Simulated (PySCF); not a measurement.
# BF3: NMR shieldings

Wanted: NMR shieldings for BF3 (`FB(F)F`).

Programs: PySCF 2.14.0, with routines of our own; each step states its level. All values are computed. Atoms count from 0.

**Experimental background.**

Boron trifluoride is a planar molecule of $D_{3h}$ symmetry. A compiled B–F distance, obtained from electron diffraction and infrared data, is $1.313$ Å [8].

Compiled vibrational fundamentals for the isotopologue $^{10}$BF$_3$ are $888\ \mathrm{cm^{-1}}$ for $\nu_1$ ($A_1'$), $718\ \mathrm{cm^{-1}}$ for $\nu_2$ ($A_2''$), $1505\ \mathrm{cm^{-1}}$ for $\nu_3$ ($E'$) and $482\ \mathrm{cm^{-1}}$ for $\nu_4$ ($E'$) [6]. In absolute terms the boron mass matters most for $\nu_3$, which lies some $50\ \mathrm{cm^{-1}}$ lower in the more abundant $^{11}$BF$_3$, whereas $\nu_1$ leaves the boron atom at rest and is almost unaffected. Compared with a static calculation, vibrational averaging lengthens the bond by a few thousandths of an ångström, and anharmonicity places the fundamentals about 1–2 % below the harmonic wavenumbers.

The compiled enthalpy of formation of the gas from the elements is $-271.082\ \mathrm{kcal\,mol^{-1}}$ at 0 K [1] and $-1135.95 \pm 0.8\ \mathrm{kJ\,mol^{-1}}$ at 298.15 K [2]. The standard molar entropy of the gas at 298.15 K is given as $254.12\ \mathrm{J\,mol^{-1}\,K^{-1}}$ [5].

Compiled ionisation energies from ultraviolet photoelectron spectroscopy cover four bands. The first, assigned to $1a_2'$, has an adiabatic energy of $15.57 \pm 0.02$ eV and a vertical energy of $15.95 \pm 0.02$ eV [4]. In the same order, the values are $16.30 \pm 0.01$ and $16.67 \pm 0.01$ eV for $1e''$, $16.92 \pm 0.01$ and $17.14 \pm 0.01$ eV for $3e'$, and $18.98 \pm 0.01$ and $19.13 \pm 0.02$ eV for $1a_2''$ [4]. The assignment of the first three bands is disputed: another study gives them to $3e'$, $1a_2'$ and $1e''$, in that order [4]. The gap between adiabatic and vertical energies narrows from $0.38$ eV in the first band to $0.15$ eV in the last.

Vacuum-ultraviolet absorption was measured with synchrotron radiation on gas enriched in $^{10}$B, at pressures up to 101 kPa; the uncertainty of $\pm 0.25$ nm on each peak reflects the spectrometer resolution [3]. The absorption in this range is very weak. Peaks occur at $137.88$, $139.41$ and $140.76$ nm in one band, and at $154.56$, $157.37$ and $159.95$ nm in a second [3]. A third band has peaks at $193.97$, $195.59$, $197.04$, $198.62$, $200.16$, $201.70$ and $203.37$ nm, tentatively read as a vibrational series of a transition that changes the molecular symmetry [3]. Neighbouring peaks in this band are about $0.05$ eV apart; if the reading is right, they mark vibronic levels, and no single one gives the vertical excitation energy. At shorter wavelengths, earlier work quoted in the same paper found its longest-wavelength distinctive feature at 95 nm, with a peak cross section of 45 Mb [3].

The compiled average dipole polarizability of the ground state is $3.31 \times 10^{-24}\ \mathrm{cm^3}$ [7]. This is well above the usual electronic polarizability, about $2.4 \times 10^{-24}\ \mathrm{cm^3}$, and is unsuited to comparison with a purely electronic result.

Compiled nuclear magnetic resonance data give a $^{19}$F shift of $-131$ ppm relative to CFCl$_3$, a $^{11}$B shift of $10$ ppm relative to Et$_2$O·BF$_3$, and a one-bond $^{11}$B–$^{19}$F coupling of $15$ Hz [9].

Sources

[1] a printed reference work, on thermochemical data of barium, beryllium, bismuth, boron compounds
[2] a printed reference work, on standard thermochemical values of elements and compounds
[3] "High-resolution, vacuum-ultraviolet absorption spectrum of boron trifluoride" (2014, arXiv:1410.4737)
[4] a printed reference work, on ultraviolet photoelectron ionization energies of small molecules
[5] a printed reference work, on thermodynamic functions of common elements and compounds
[6] a printed reference work, on vibrational frequencies of planar XY3 molecules and ions
[7] a printed reference work, on average electric dipole polarizabilities of molecules
[8] a printed reference work, on gas-phase structures of small inorganic molecules
[9] a printed reference work, on NMR chemical shifts and coupling constants of heteronuclei

The runs below aren't set against these values.

## Step 1: The starting structure

4 atoms, charge 0, multiplicity 1; geometry from: GFN2-xTB.

## Step 2: NMR shieldings: KT2/pcJ-1, spin–orbit

The job: settings as JSON, then the geometry in Å.

```
{"job": {"xc": "KT2", "basis": {"default": "pcJ-1"}, "rel": "so", "kind": "hnmr"}, "charge": 0, "multiplicity": 1}
F     -1.105591    -0.560885     0.700206
B      0.002599     0.001294     0.316704
F      1.144974    -0.474101     0.716906
F     -0.031747     1.038466    -0.467115
```

Level: KT2/pcJ-1 GIAO NMR shielding, X2C with spin-orbit coupling, screened-nuclear two-electron part, Gaussian nuclei, gas phase.

Launch:

```console
$ OMP_NUM_THREADS=1 python heavy_run.py task.json out
```

One launch serves the whole session: the jobs run in the order shown.

The log of the run:

```text
spin-free SCF
coarse grid: 4344 points
cycle   1  E = -328.9091418814  dE =  5.282e-01  |g| = 1.040e+00  |ddm| = 1.790e+00
cycle   2  E = -328.6264170981  dE =  2.827e-01  |g| = 1.743e+00  |ddm| = 1.038e+00
cycle   3  E = -329.0549659116  dE = -4.285e-01  |g| = 4.572e-02  |ddm| = 6.864e-01
cycle   4  E = -329.0553662567  dE = -4.003e-04  |g| = 1.447e-02  |ddm| = 4.120e-02
cycle   5  E = -329.0554041613  dE = -3.790e-05  |g| = 2.311e-03  |ddm| = 9.872e-03
cycle   6  E = -329.0554047678  dE = -6.065e-07  |g| = 8.197e-04  |ddm| = 9.512e-04
final grid: 46024 points
cycle   7  E = -329.1841865229  dE = -6.828e-04  |g| = 4.795e-02  |ddm| = 3.005e-02
cycle   8  E = -329.1836944226  dE =  4.921e-04  |g| = 7.602e-02  |ddm| = 4.493e-02
cycle   9  E = -329.1844787801  dE = -7.844e-04  |g| = 1.469e-03  |ddm| = 2.861e-02
cycle  10  E = -329.1844790922  dE = -3.122e-07  |g| = 4.530e-04  |ddm| = 8.228e-04
cycle  11  E = -329.1844791190  dE = -2.676e-08  |g| = 1.869e-04  |ddm| = 2.537e-04
cycle  12  E = -329.1844791241  dE = -5.103e-09  |g| = 2.011e-05  |ddm| = 8.375e-05
converged SCF energy = -329.1844791241
two-component SCF
cycle   1  E = -329.1844711432  dE = -3.292e+02  |FDS-SDF| = 2.740e-02
cycle   2  E = -329.1844989973  dE = -2.785e-05  |FDS-SDF| = 2.377e-05
cycle   3  E = -329.1844989971  dE =  1.854e-10  |FDS-SDF| = 4.343e-05
converged, E = -329.1844989971

Field gradients (au) and densities at the nuclei (bohr^-3)
atom        Vxx        Vyy        Vzz        centre      nuclear mean
  0 F     -0.2398    -1.2222     1.4620        461.498        461.478
  1 B     -0.1105    -0.1105     0.2210         74.482         74.481
  2 F     -0.2393    -1.2219     1.4612        461.498        461.478
  3 F     -0.2395    -1.2219     1.4614        461.498        461.478

Core orbital energies (eV)
atom   shell        mean    spread

Shielding tensors (ppm)
atom      isotropic    diamagn.    paramagn.     s11        s22        s33       span
  0 F       306.16      469.42     -163.25     176.75     364.76     376.98     200.23
  1 B        96.72      198.19     -101.47      85.75     102.20     102.22      16.47
  2 F       306.18      469.40     -163.23     176.77     364.78     376.99     200.22
  3 F       306.19      469.75     -163.56     176.78     364.80     376.98     200.20
```

Wall time 5 s (1 thread of Arm Neoverse V2, shared host); peak memory 0.48 GiB.

In short:

```tsv
quantity	value
energy from spin-orbit coupling	0.0000 Eh
```

## Step 3: NMR shieldings: B3LYP/pcJ-1, spin–orbit

The job: settings as JSON, then the geometry in Å.

```
{"job": {"xc": "B3LYP", "basis": {"default": "pcJ-1"}, "rel": "so", "kind": "hnmr"}, "charge": 0, "multiplicity": 1}
F     -1.105591    -0.560885     0.700206
B      0.002599     0.001294     0.316704
F      1.144974    -0.474101     0.716906
F     -0.031747     1.038466    -0.467115
```

With the program's defaults for keys left out, this is: B3LYP/pcJ-1 GIAO NMR shielding, X2C with spin-orbit coupling, screened-nuclear two-electron part, Gaussian nuclei, gas phase.

The log of the run:

```text
spin-free SCF
coarse grid: 4344 points
cycle   1  E = -324.7169576675  dE =  4.885e-01  |g| = 7.909e-01  |ddm| = 1.744e+00
cycle   2  E = -324.6260248056  dE =  9.093e-02  |g| = 1.161e+00  |ddm| = 7.244e-01
cycle   3  E = -324.8067856395  dE = -1.808e-01  |g| = 1.318e-02  |ddm| = 4.195e-01
cycle   4  E = -324.8068057869  dE = -2.015e-05  |g| = 4.436e-03  |ddm| = 7.938e-03
cycle   5  E = -324.8068083590  dE = -2.572e-06  |g| = 7.036e-04  |ddm| = 2.515e-03
final grid: 46024 points
cycle   6  E = -324.8403857048  dE = -1.645e-04  |g| = 2.363e-03  |ddm| = 1.133e-02
cycle   7  E = -324.8403854884  dE =  2.164e-07  |g| = 2.170e-03  |ddm| = 1.322e-03
cycle   8  E = -324.8403860241  dE = -5.357e-07  |g| = 7.746e-04  |ddm| = 1.030e-03
cycle   9  E = -324.8403861039  dE = -7.982e-08  |g| = 1.954e-05  |ddm| = 2.795e-04
cycle  10  E = -324.8403861040  dE = -4.025e-11  |g| = 5.210e-06  |ddm| = 8.268e-06
converged SCF energy = -324.8403861040
two-component SCF
cycle   1  E = -324.8403781244  dE = -3.248e+02  |FDS-SDF| = 2.739e-02
cycle   2  E = -324.8404057473  dE = -2.762e-05  |FDS-SDF| = 1.221e-03
cycle   3  E = -324.8404062918  dE = -5.445e-07  |FDS-SDF| = 1.743e-04
cycle   4  E = -324.8404063112  dE = -1.940e-08  |FDS-SDF| = 1.205e-05
converged, E = -324.8404063112

Field gradients (au) and densities at the nuclei (bohr^-3)
atom        Vxx        Vyy        Vzz        centre      nuclear mean
  0 F     -0.2209    -1.1753     1.3962        449.504        449.485
  1 B     -0.1286    -0.1286     0.2572         70.889         70.889
  2 F     -0.2207    -1.1751     1.3957        449.504        449.485
  3 F     -0.2208    -1.1751     1.3959        449.504        449.485

Core orbital energies (eV)
atom   shell        mean    spread

Shielding tensors (ppm)
atom      isotropic    diamagn.    paramagn.     s11        s22        s33       span
  0 F       307.59      466.17     -158.58     175.76     365.45     381.56     205.79
  1 B        90.50      193.41     -102.91      80.85      95.32      95.33      14.48
  2 F       307.61      466.16     -158.56     175.79     365.47     381.57     205.78
  3 F       307.63      466.50     -158.88     175.81     365.49     381.57     205.76
```

Wall time 8.1 s (1 thread of Arm Neoverse V2, shared host); peak memory 0.59 GiB.

Key values:

```tsv
quantity	value
energy from spin-orbit coupling	0.0000 Eh
```

## Step 4: NMR shieldings: BHandHLYP/pcJ-1, spin–orbit

The job: settings as JSON, then the geometry in Å.

```
{"job": {"xc": "BHandHLYP", "basis": {"default": "pcJ-1"}, "rel": "so", "kind": "hnmr"}, "charge": 0, "multiplicity": 1}
F     -1.105591    -0.560885     0.700206
B      0.002599     0.001294     0.316704
F      1.144974    -0.474101     0.716906
F     -0.031747     1.038466    -0.467115
```

Method: BHandHLYP/pcJ-1 GIAO NMR shielding, X2C with spin-orbit coupling, screened-nuclear two-electron part, Gaussian nuclei, gas phase.

The log of the run:

```text
spin-free SCF
coarse grid: 4344 points
cycle   1  E = -324.6114310560  dE =  4.890e-01  |g| = 7.340e-01  |ddm| = 1.703e+00
cycle   2  E = -324.6186338878  dE = -7.203e-03  |g| = 7.619e-01  |ddm| = 5.853e-01
cycle   3  E = -324.6944381908  dE = -7.580e-02  |g| = 2.664e-02  |ddm| = 2.764e-01
cycle   4  E = -324.6945556959  dE = -1.175e-04  |g| = 6.633e-03  |ddm| = 1.991e-02
cycle   5  E = -324.6945642579  dE = -8.562e-06  |g| = 4.902e-04  |ddm| = 4.610e-03
final grid: 46024 points
cycle   6  E = -324.7168414747  dE = -6.996e-05  |g| = 1.830e-03  |ddm| = 6.887e-03
cycle   7  E = -324.7168416835  dE = -2.088e-07  |g| = 5.923e-04  |ddm| = 7.058e-04
cycle   8  E = -324.7168417044  dE = -2.086e-08  |g| = 4.497e-04  |ddm| = 3.681e-04
cycle   9  E = -324.7168417300  dE = -2.559e-08  |g| = 3.011e-05  |ddm| = 1.586e-04
cycle  10  E = -324.7168417301  dE = -1.284e-10  |g| = 1.179e-05  |ddm| = 1.710e-05
converged SCF energy = -324.7168417301
two-component SCF
cycle   1  E = -324.7168338894  dE = -3.247e+02  |FDS-SDF| = 2.711e-02
cycle   2  E = -324.7168596170  dE = -2.573e-05  |FDS-SDF| = 2.503e-03
cycle   3  E = -324.7168614549  dE = -1.838e-06  |FDS-SDF| = 6.493e-04
cycle   4  E = -324.7168616900  dE = -2.351e-07  |FDS-SDF| = 8.181e-05
cycle   5  E = -324.7168616951  dE = -5.168e-09  |FDS-SDF| = 2.280e-05
converged, E = -324.7168616951

Field gradients (au) and densities at the nuclei (bohr^-3)
atom        Vxx        Vyy        Vzz        centre      nuclear mean
  0 F     -0.2654    -1.1832     1.4486        449.091        449.071
  1 B     -0.1411    -0.1411     0.2821         70.737         70.736
  2 F     -0.2653    -1.1830     1.4483        449.091        449.071
  3 F     -0.2655    -1.1830     1.4485        449.091        449.071

Core orbital energies (eV)
atom   shell        mean    spread

Shielding tensors (ppm)
atom      isotropic    diamagn.    paramagn.     s11        s22        s33       span
  0 F       322.28      465.83     -143.55     197.53     380.00     389.29     191.76
  1 B        96.93      192.15      -95.21      87.05     101.87     101.89      14.84
  2 F       322.29      465.82     -143.52     197.56     380.02     389.31     191.75
  3 F       322.31      466.14     -143.83     197.58     380.04     389.31     191.74
```

Wall time 8.5 s (1 thread of Arm Neoverse V2, shared host); peak memory 0.59 GiB.

Key values:

```tsv
quantity	value
energy from spin-orbit coupling	0.0000 Eh
```

## Step 5: Shieldings side by side

```tsv
run	F3	F2	F0	B1	time
step 2, KT2/pcJ-1, spin–orbit	306.2	306.2	306.2	96.7	5 s
step 3, B3LYP/pcJ-1, spin–orbit	307.6	307.6	307.6	90.5	8.1 s
step 4, BHandHLYP/pcJ-1, spin–orbit	322.3	322.3	322.3	96.9	8.5 s
```

## Step 6: Summary of results

```
                                                             quantity                                      value
      energy from spin-orbit coupling (step 2, KT2/pcJ-1, spin–orbit)                                  0.0000 Eh
                           shieldings (step 2, KT2/pcJ-1, spin–orbit)  F0 306.2, B1 96.7, F2 306.2, F3 306.2 ppm
    energy from spin-orbit coupling (step 3, B3LYP/pcJ-1, spin–orbit)                                  0.0000 Eh
                         shieldings (step 3, B3LYP/pcJ-1, spin–orbit)  F0 307.6, B1 90.5, F2 307.6, F3 307.6 ppm
energy from spin-orbit coupling (step 4, BHandHLYP/pcJ-1, spin–orbit)                                  0.0000 Eh
                     shieldings (step 4, BHandHLYP/pcJ-1, spin–orbit)  F0 322.3, B1 96.9, F2 322.3, F3 322.3 ppm
```

F3 (with its equivalent atoms) moves most between the runs, by 16 ppm; the labels say what changes from run to run.
